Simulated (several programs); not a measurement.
# CdF2 (Fm-3m) from semi-empirical methods to plane-wave DFT

Measured values to be reproduced:
- volume: 13.05 Å³ an atom (from the lattice constants; cubic lattice constant; a printed reference work on crystal structures of fluorite and antifluorite compounds)

CdF2 (started from an entry of an open crystallographic database), relaxed with r2SCAN+rVV10 in the unnamed code, was computed with several methods. It is cubic, Fm-3m (No. 225); a = 5.365 Å in the conventional setting, 12.87 Å³ an atom. Cd has 8 F at 2.32 Å; F has 4 Cd at 2.32 Å. Calculated for a static, non-magnetic cell.

```
Cd F
1.0
     0.00000    2.68258    2.68258
     2.68258    0.00000    2.68258
     2.68258    2.68258    0.00000
Cd F
1 2
Direct
  0.00000 0.00000 0.00000
  0.25000 0.25000 0.25000
  0.75000 0.75000 0.75000
```

Gaps and times are for a single point on this cell; volume and bulk modulus come from each method's own relaxation or energy curve at fixed shape. Times are rough, from shared hosts (Arm Neoverse V2). A dagger marks a closed or tiny gap in a crystal that DFT finds insulating: a failure of the method or a wrong SCF state. A star marks a curve whose lowest point is an end point. PM6 (MOPAC), PM7 (MOPAC), GFN1-xTB (tblite), GFN2-xTB (tblite) treat a cluster of cells at its zone centre, which samples few k points: where these miss a band edge, the gap comes out too large for that reason alone. Gaps from k meshes are read at a limited set of points (mesh, symmetry points, PBE's band edges), so each method's own least gap may be somewhat smaller. xTB and the PM methods were fitted mostly to molecules, and can miss a solid's gap by electronvolts. Minimal bases can be far off for gaps. Times of the plane-wave ladder aren't listed, since it ran on unlike processors and cards. GLLB-SC's gap includes the derivative discontinuity. d marks a direct gap, i an indirect one (no mark: not told apart), a dash a value that wasn't computed or didn't pass its checks.

| method | kind | gap (eV) | own volume (Å³/atom) | bulk modulus (GPa) | atoms computed | processor time |
| --- | --- | --- | --- | --- | --- | --- |
| PBE-D3(BJ) | semilocal | – | 13.45 | – | 3 | – |
| r2SCAN+rVV10 | semilocal | – | 12.87 | – | 3 | – |
| PBE-D4 | semilocal | – | 13.46 | – | 3 | – |
| light PBE (260 eV and a coarse mesh) | light plane-wave | 3.27 i | – | – | 3 | 0.56 s |
| PBE | semilocal | 3.15 i | – | – | 3 | – |
| LDA | semilocal | 2.86 i | – | – | 3 | – |
| GFN1-xTB (tblite) | tight binding | 0.00† | – | – | cluster | – |
| PM7 (MOPAC) | semi-empirical | 9.47 | – | – | cluster | – |
| r2SCAN | semilocal | 3.84 i | – | – | 3 | – |
| GFN2-xTB (tblite) | tight binding | 4.55 | – | – | cluster | – |
| PBE/single zeta (GPAW) | small basis | 2.61 i | – | – | 3 | – |
| PBE/SZV (CP2K) | small basis | 2.68 i | 14.35* | 92* | 3 | – |
| GLLB-SC (GPAW) | model potential | 6.24 | – | – | 3 | – |
| PBE/DZVP (CP2K) | small basis | 3.08 i | 13.95 | 91 | 3 | – |
| PBE+SOC | semilocal | 3.14 i | – | – | 3 | – |
| PM6 (MOPAC) | semi-empirical | 3.17 | – | – | cluster | – |
| PBE0 | hybrid | 6.01 i | – | – | 3 | – |
| HSE06 | hybrid | 5.26 i | – | – | 3 | – |
| Hartree-Fock | exact exchange | 15.37 i | – | – | 3 | – |
| DDH-PBE0 | hybrid | 7.22 i | – | – | 3 | – |
| HSE06+SOC | hybrid | 5.25 i | – | – | 3 | – |
| r2SCANh | hybrid | 4.88 i | – | – | 3 | – |

Against HSE06 (5.26 eV) and with closed or daggered gaps left aside, the nearest gap at the points sampled is that of HSE06+SOC (-0.01 eV) and the farthest that of Hartree-Fock (+10.11 eV). HSE06 is only a yardstick of convenience: for gaps this wide it usually falls short of measured ones, so a larger value can be the better one.

Comparison with experiment:
- Volume, measured 13.05 Å³ an atom: PBE-D3(BJ) +3.1 %, r2SCAN+rVV10 -1.3 %, PBE-D4 +3.2 %, PBE/DZVP (CP2K) +6.9 %.
The calculations are for a static lattice; samples hold vibrations, temperature and, in optical gaps, excitons. A measured value is shown where most reports agree with it, and only for the quantities listed.

Only the rows marked +SOC include spin-orbit coupling.
